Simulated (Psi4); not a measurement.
# CH3 (methyl radical): UTPSSh/6-311+G(d,p) (density fitting, sweep point 8)

Wanted: energy and forces of CH3 (methyl radical). Input form: a Python script.

The calculation is run with Psi4 1.11.

8 further runs of the same task are left out: 2 that didn't finish, 6 set aside as unsound or not needed.

**What is known from experiment.**

The values concern the free radical, except for two hyperfine splittings taken in condensed surroundings.

The adiabatic ionisation energy from ZEKE photoelectron spectroscopy of the gas-phase radical is 9.8380 ± 0.0004 eV, as compiled in [4]. Other reference works give 9.843 eV [5] and 9.84 eV [6] for the first ionisation energy.

The compiled electron affinity is 0.08 ± 0.03 eV [1]. Photoelectron imaging at 3.5 eV of a fragment from photodissociated pyruvate anions gave an adiabatic value of about 0.1 eV; the fragment was identified as CH₃⁻ with the help of a molecular dynamics simulation [2]. This is a consistency check rather than a finer measurement.

The compiled enthalpy of formation at 298 K is 145.7 kJ/mol [7] or 146.7 kJ/mol [8], and a standard value of 145.7 kJ/mol also appears in [9]. At 0 K it is 150.0 kJ/mol [8], the more direct counterpart of a calculation without thermal terms. At 298.16 K the gas has a compiled heat capacity Cp of 9.25 cal/(mol K) and an entropy of 46.38 cal/(mol K) [3].

The compiled H₂C–H dissociation energy is 462 kJ/mol [5], which matches a bond enthalpy near 298 K. A static well depth lies higher by roughly 30 kJ/mol, mainly because the radical loses zero-point energy when the bond breaks.

The radical is planar, with H–C–H angles of 120° [11]. Compiled C–H lengths are 1.074 Å [5], 1.079 Å [11] and 1.091 Å [10]. The last is unusually long against the accepted length of about 1.08 Å, and the other two are not a test at the level of a few thousandths of an ångström.

The isotropic ¹³C coupling, measured by EPR in liquid solution, is 3.85 mT as compiled in [13]. Out-of-plane vibration mixes carbon s character into the singly occupied orbital, so a calculation at the fixed planar geometry should fall below this value.

For CD₃, made by 248 nm photolysis of CD₃CN in a frozen ionic liquid at 50 K, the line separation is 3.3 G, against a quoted literature value of 3.4 G; the lines overlap the signal of another radical [12]. A calculated proton coupling must be divided by about 6.5 before its magnitude is compared.

Sources

[1] a printed reference work, on electron affinities of molecules and radicals
[2] "Photochemistry of the pyruvate anion produces CO2, CO, CH3–, CH3, and a low energy electron" (2022, doi:10.1038/s41467-022-28582-4)
[3] a printed reference work, on ab initio thermochemistry of hydrogen abstraction reactions
[4] a printed reference work, on photoelectron spectroscopy and thermochemistry of reactive organic molecules
[5] a printed reference work, on structure and properties of AH3 type molecules
[6] a printed reference work, on gas-phase proton affinities and ionisation energies
[7] a printed reference work, on hydrocarbon photochemistry in outer planet atmospheres
[8] a printed reference work, on gas-phase enthalpies of formation of atmospheric species
[9] a printed reference work, on standard thermodynamic properties of chemical substances
[10] a printed reference work, on fitting interatomic potentials for hydrocarbons
[11] a printed reference work, on INDO calculated versus experimental small molecule geometries
[12] "EPR Study of Radicals in Irradiated Ionic Liquids and Implications for the Radiation Stability of Ionic Liquid-Based Extraction Systems" (2007, arXiv:physics/0703027)
[13] a printed reference work, on EPR hyperfine couplings of sigma-type organic radicals

The runs below aren't set against these values.

### 1 Starting point

The species is CH3 (4 atoms), meant as a doublet with charge 0. As SMILES, `[CH3]`. The shape is that of a PBE0-D4/def2-TZVP optimisation.

Bond lengths: C1–H2 1.080 Å, C1–H3 1.080 Å, C1–H4 1.080 Å. Angles: H2–C1–H3 120.0°, H2–C1–H4 120.0°, H3–C1–H4 120.0°.

### 2 Energy and forces at UTPSSh/6-311+G(d,p) (density fitting, sweep point 8)

File calc.py:

```python
import psi4

psi4.set_memory('1600 MB')
psi4.set_num_threads(1)
psi4.set_output_file('run.log', False)

mol = psi4.geometry("""
0 2
C      0.000000     0.000000     0.000000
H      0.091200     0.901900     0.587200
H     -0.883200    -0.167600    -0.598700
H      0.792000    -0.734300     0.011400
symmetry c1
""")

psi4.set_options({
    'basis': '6-311+G**',
    'reference': 'uks',
    'scf_type': 'df',
    'level_shift': 0.5,
})

e_tot = psi4.gradient("tpssh")
print('gradient / Eh bohr^-1')
print(e_tot.np.round(6))
```

On the command line:

```bash
python calc.py
```

run.log:

```text
[...]
  Running in c1 symmetry.
[...]
  Nuclear repulsion =    9.667585378401819
[...]
  Multiplicity = 2
[...]
  Nalpha       = 5
  Nbeta        = 4
[...]
    Number of basis functions: 40
[...]
   @DF-UKS iter   1:   -39.71403956333358   -3.70222e-01   1.30468e-02 DIIS/ADIIS/SHIFT
[...]
   @DF-UKS iter   9:   -39.85708677817057   -5.32907e-13   2.90278e-09 DIIS
[...]
   @S^2 Observed:                7.549953373E-01
[...]
    Orbital Energies [Eh]
    ---------------------
    Alpha Occupied:
       1A    -10.123924     2A     -0.671933     3A     -0.405829
       4A     -0.405818     5A     -0.222676
    Alpha Virtual:
       6A      0.015156     7A      0.055894     8A      0.055896
       9A      0.068564    10A      0.150755    11A      0.155645
      12A      0.155654    13A      0.407057    14A      0.407061
      15A      0.444706    16A      0.528951    17A      0.602206
      18A      0.602219    19A      0.699121    20A      1.033217
      21A      1.033227    22A      1.399076    23A      1.424164
      24A      1.424187    25A      1.506087    26A      1.660426
[...]
  @DF-UKS Final Energy:   -39.85708677817057
   => Energetics <=
    Nuclear Repulsion Energy =              9.6675853784018191
    One-Electron Energy =                 -71.6403108551537002
    Two-Electron Energy =                  28.0023903583961804
    DFT Exchange-Correlation Energy =      -5.8867516598148599
    Empirical Dispersion Energy =           0.0000000000000000
    VV10 Nonlocal Energy =                  0.0000000000000000
    Total Energy =                        -39.8570867781705687
[...]
 Multipole Moments:
 ------------------------------------------------------------------------------------
     Multipole            Electronic (a.u.)      Nuclear  (a.u.)        Total (a.u.)
 ------------------------------------------------------------------------------------
 L = 1.  Multiply by 2.5417464519 to convert [e a0] to [Debye]
 Dipole X            :          0.0000066            0.0000000            0.0000066
 Dipole Y            :          0.0000110            0.0000000            0.0000110
 Dipole Z            :          0.0000545           -0.0000749           -0.0000204
 Magnitude           :                                                    0.0000241
[...]
  -Total Gradient:
     Atom            X                  Y                   Z
    ------   -----------------  -----------------  -----------------
       1       -0.000001012631     0.000014112579     0.000009185990
       2       -0.000129023280    -0.001245239341    -0.000812997236
       3        0.001212865030     0.000229997871     0.000821573149
       4       -0.001084091820     0.001000219332    -0.000019015156
[...]
```

Standard output:

```text
gradient / Eh bohr^-1
[[-1.000e-06  1.400e-05  9.000e-06]
 [-1.290e-04 -1.245e-03 -8.130e-04]
 [ 1.213e-03  2.300e-04  8.220e-04]
 [-1.084e-03  1.000e-03 -1.900e-05]]
```

Run time: 5.7 s. Hardware: 1 thread of Intel Xeon 6975P-C (Granite Rapids), shared host; peak memory 0.47 GiB.

### 3 Outcome

At UTPSSh/6-311+G** (density fitting, sweep point 8):

| quantity | value |
| --- | --- |
| total energy | -39.85709 Eh |
| dipole moment | 0.00 D |
| HOMO energy (highest over α and β) | -6.06 eV |
| LUMO energy (lowest over α and β) | -2.09 eV |
| ⟨S²⟩ | 0.755 |
| largest force on an atom | 0.077 eV/Å |
